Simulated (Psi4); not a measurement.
**CH3F (fluoromethane): B2PLYP/def2-TZVPP (density fitting for correlation)**

Aim: the energy change on altering one bond length of CH3F (fluoromethane) at B2PLYP/def2-TZVPP (density fitting for correlation), from 2 runs. The job is set up through an ASE script.

The calculation is run with Psi4 1.11.

1 further run of the same task is left out (set aside as unsound or not needed).

**What is known from experiment.**

The species is fluoromethane, a symmetric top of C₃ᵥ symmetry, and most of the values are compiled ones from reference works. The compiled geometry has a C–F bond of 1.383 Å, a C–H bond of 1.100 Å and an H–C–H angle of 110.6° [6]; a rounded C–F length of 139 pm is also tabulated [10]. Hard X-ray diffraction on the fluid near and above its critical point gave a C–F distance of 1.416 ± 0.008 Å, independent of density [9]. This distance, called an equilibrium one in the source, comes from a Debye-equation fit with a separate displacement parameter [9]. It exceeds the compiled 1.383 Å by 0.033 Å, about four times its stated uncertainty, and is unusually long for this molecule, so it is a poor reference for the free-molecule geometry. The rotational constant B, perpendicular to the symmetry axis, is 25536.12 MHz [8]. An older microwave value of 0.851204 cm⁻¹ [7] is about 0.07% lower on conversion; the former is preferred because it matches the well-established ground-state constant.

The C–F stretch ν₃ of the isolated monomer lies at 1048.6 cm⁻¹ in the infrared [13]. An older compiled value puts the CH₃ deformation ν₂ at 1468 cm⁻¹ [14], but this figure is closer to the degenerate deformation ν₅, which lies slightly above ν₂, so the assignment is doubtful. The electric dipole moment is given as 6.19 × 10⁻³⁰ C m [1], 1.85 D [2] and 1.858 D [3], which agree to within 0.01 D. The mean static polarisability, from the dielectric constant, is 3.30 × 10⁻⁴⁰ C² m² J⁻¹ [1].

Photoelectron spectroscopy gives an adiabatic ionisation energy of 12.54 eV and a vertical one of 13.05 eV for the 2e orbital [4]; another compilation has 12.47 eV for the first ionisation energy [5]. The vertical value is the one to set beside a calculation at the fixed geometry of the neutral molecule. Core-level binding energies from X-ray photoelectron spectroscopy are 293.6 ± 0.2 eV for C 1s and 692.4 ± 0.2 eV for F 1s [11]. The proton affinity is 598.9 kJ/mol [12], and the C–F bond strength, for dissociation into CH₃ and F, is 460 kJ/mol [10]. Relative to a static calculation, anharmonicity lowers the C–F stretch by roughly 20–30 cm⁻¹, zero-point energy lowers the bond strength by roughly 25 kJ/mol, and the dielectric polarisability includes a positive vibrational part beyond the electronic one.

The compiled ¹H NMR shifts of the methyl protons are 4.26 ppm [18], 4.3 ppm [17] and 4.5 ppm [16], and the geminal ²J(H–H) coupling is −9.6 Hz [15]; these are suited only to coarse comparison.

Sources

[1] a printed reference work, on molecular polarisabilities and hyperpolarisabilities of small molecules
[2] a printed reference work, on gas-phase electric dipole moments of small molecules
[3] a printed reference work, on permittivity and dipole moments of gases
[4] a printed reference work, on ionization energies of small gas-phase molecules
[5] a printed reference work, on gas-phase proton affinities and ionisation energies
[6] a printed reference work, on calculated and experimental geometries of small molecules
[7] a printed reference work, on microwave rotational spectroscopy of symmetric top molecules
[8] a printed reference work, on rotational energy levels of symmetric rotor molecules
[9] "The structure of fluid trifluoromethane and methylfluoride" (2000, arXiv:cond-mat/0006157)
[10] a printed reference work, on naming, properties and preparation of alkyl halides
[11] a printed reference work, on core-level binding energies of small gas molecules
[12] a printed reference work, on gas-phase proton affinities of small molecules
[13] a printed reference work, on infrared predissociation spectroscopy of size-selected molecular clusters
[14] a printed reference work, on photoelectron spectra of fluoromethanes and halogenated ethane
[15] a printed reference work, on geminal proton coupling constants in NMR spectroscopy
[16] a printed reference work, on proton NMR chemical shifts of organic groups
[17] a printed reference work, on proton NMR shifts, units and azeotrope tables
[18] a printed reference work, on proton NMR chemical shifts and substituent effects

This is context; the session makes no direct comparison.

**1. The system as given**

CH3F has 5 atoms, charge 0, and is taken as a singlet. SMILES: `CF`. The coordinates come from a PBE0-D4/def2-TZVP relaxation.

Bond lengths: C1–F2 1.376 Å, C1–H3 1.092 Å, C1–H4 1.092 Å, C1–H5 1.092 Å. Angles: F2–C1–H3 109.1°, F2–C1–H4 109.1°, F2–C1–H5 109.1°, H3–C1–H4 109.9°, H3–C1–H5 109.9°, H4–C1–H5 109.9°.

**2. A single-point energy at B2PLYP/def2-TZVPP (density fitting for correlation)**

run.py

```python
import numpy as np
from ase.calculators.psi4 import Psi4
from ase import Atoms

atoms = Atoms(['C', 'F', 'H', 'H', 'H'], positions=[
    [-0.050700, 0.032900, 0.007800],
    [1.094100, -0.710500, -0.168600],
    [-0.918700, -0.626900, -0.058000],
    [-0.104800, 0.796000, -0.772000],
    [-0.019800, 0.508500, 0.990700],
])
calc = Psi4(atoms=atoms, method='b2plyp', basis='def2-TZVPP', memory='1600MB', num_threads=1, charge=0, multiplicity=1, label='calc', reference='rks')
calc.psi4.set_options({'puream': True, 'e_convergence': 1e-09, 'd_convergence': 1e-08, 'scf_type': 'pk', 'dft_radial_points': 99, 'dft_spherical_points': 590, 'num_frozen_docc': 2})
atoms.calc = calc

print(f'energy: {atoms.get_potential_energy():.6f} eV')
```

Command:

```console
$ python run.py
```

calc.dat:

```text
[...]
  Running in c1 symmetry.
[...]
  Nuclear repulsion =   37.451250055602642
[...]
  Multiplicity = 1
[...]
  Nalpha       = 9
  Nbeta        = 9
[...]
    Number of basis functions: 104
[...]
   @RKS iter   1:  -139.51365869498102   -4.63078e-01   3.45682e-03 ADIIS/DIIS
[...]
   @RKS iter   9:  -139.57110192805027   -2.67164e-12   3.14845e-09 DIIS
[...]
    Orbital Energies [Eh]
    ---------------------
    Doubly Occupied:
       1A    -25.337383     2A    -10.688219     3A     -1.357086
       4A     -0.807774     5A     -0.572466     6A     -0.572451
       7A     -0.569504     8A     -0.426433     9A     -0.426416
[...]
  @RKS Final Energy:  -139.57110192805027
   => Energetics <=
    Nuclear Repulsion Energy =             37.4512500556026424
    One-Electron Energy =                -266.6749006285084533
    Two-Electron Energy =                  97.7968042141813640
    DFT Exchange-Correlation Energy =      -8.1442555693258640
    Empirical Dispersion Energy =           0.0000000000000000
    VV10 Nonlocal Energy =                  0.0000000000000000
    Total Energy =                       -139.5711019280503251
[...]
 Multipole Moments:
 ------------------------------------------------------------------------------------
     Multipole            Electronic (a.u.)      Nuclear  (a.u.)        Total (a.u.)
 ------------------------------------------------------------------------------------
 L = 1.  Multiply by 2.5417464519 to convert [e a0] to [Debye]
 Dipole X            :          2.4375291           -3.0609235           -0.6233945
 Dipole Y            :         -1.5830414            1.9878344            0.4047930
 Dipole Z            :         -0.3755734            0.4716312            0.0960578
 Magnitude           :                                                    0.7494699
[...]
```

The script printed:

```text
energy: -3801.688378 eV
```

Wall time 16 s (1 thread of AMD EPYC 7R43 (Zen 3), shared host); peak memory 0.65 GiB.

**3. The distorted shape**

ch3f.xyz

```xyz
5
CH3F
C     -0.034471    -0.196017     0.241726
F      1.110329    -0.939417     0.065326
H     -0.902471    -0.855817     0.175926
H     -0.104800     0.796000    -0.772000
H     -0.003571     0.279583     1.224626
```

run.py

```python
import numpy as np
from ase.calculators.psi4 import Psi4
from ase.io import read

mol = read('ch3f.xyz')
calc = Psi4(atoms=mol, method='b2plyp', basis='def2-TZVPP', memory='1600MB', num_threads=1, charge=0, multiplicity=1, label='calc')
calc.psi4.set_options({'puream': True, 'e_convergence': 1e-09, 'd_convergence': 1e-08, 'scf_type': 'pk', 'dft_radial_points': 99, 'dft_spherical_points': 590, 'num_frozen_docc': 2})
mol.calc = calc

print(f'energy: {mol.get_potential_energy():.6f} eV')
```

Command:

```console
$ python run.py
```

calc.dat:

```text
[...]
  Running in c1 symmetry.
[...]
  Nuclear repulsion =   36.431437655042977
[...]
  Multiplicity = 1
[...]
  Nalpha       = 9
  Nbeta        = 9
[...]
    Number of basis functions: 104
[...]
   @RKS iter   1:  -139.47295806974066   -5.32446e-01   3.34273e-03 DIIS/ADIIS
[...]
   @RKS iter  10:  -139.53077068287692   -1.70530e-12   2.32518e-09 DIIS
[...]
    Orbital Energies [Eh]
    ---------------------
    Doubly Occupied:
       1A    -25.347814     2A    -10.721025     3A     -1.365267
       4A     -0.793400     5A     -0.579907     6A     -0.577433
       7A     -0.549856     8A     -0.433496     9A     -0.393186
[...]
  @RKS Final Energy:  -139.53077068287692
   => Energetics <=
    Nuclear Repulsion Energy =             36.4314376550429770
    One-Electron Energy =                -264.5808014804281356
    Two-Electron Energy =                  96.7149408198604021
    DFT Exchange-Correlation Energy =      -8.0963476773521439
    Empirical Dispersion Energy =           0.0000000000000000
    VV10 Nonlocal Energy =                  0.0000000000000000
    Total Energy =                       -139.5307706828769199
[...]
 Multipole Moments:
 ------------------------------------------------------------------------------------
     Multipole            Electronic (a.u.)      Nuclear  (a.u.)        Total (a.u.)
 ------------------------------------------------------------------------------------
 L = 1.  Multiply by 2.5417464519 to convert [e a0] to [Debye]
 Dipole X            :          2.4792539           -3.0752392           -0.5959853
 Dipole Y            :         -1.8918014            2.1897627            0.2979614
 Dipole Z            :         -0.0770488            0.2652844            0.1882357
 Magnitude           :                                                    0.6923959
[...]
```

Standard output:

```text
energy: -3800.652396 eV
```

Run time: 15 s. Hardware: 1 thread of AMD EPYC 7R43 (Zen 3), shared host; peak memory 0.64 GiB.

**4. Results**

At B2PLYP/def2-TZVPP (density fitting for correlation), 2 core orbitals frozen:

| quantity | value |
| --- | --- |
| first shape: total energy | -139.70947 Eh |
| first shape: HOMO energy (SCF part's orbitals) | -11.60 eV |
| first shape: LUMO energy (SCF part's orbitals) | 2.49 eV |
| first shape: HOMO–LUMO gap (SCF part's orbitals) | 14.10 eV |
| distorted shape: total energy | -139.67140 Eh |
| distorted shape: HOMO energy (SCF part's orbitals) | -10.70 eV |
| distorted shape: LUMO energy (SCF part's orbitals) | 1.76 eV |
| distorted shape: HOMO–LUMO gap (SCF part's orbitals) | 12.46 eV |
| energy change with the C1–H4 bond stretched from 1.092 to 1.420 Å | 1.036 eV |

In words: With the C1–H4 bond stretched from 1.092 to 1.420 Å the energy rises by 1.04 eV (100 kJ/mol). The first shape isn't relaxed at this level, so the change isn't measured from a minimum.
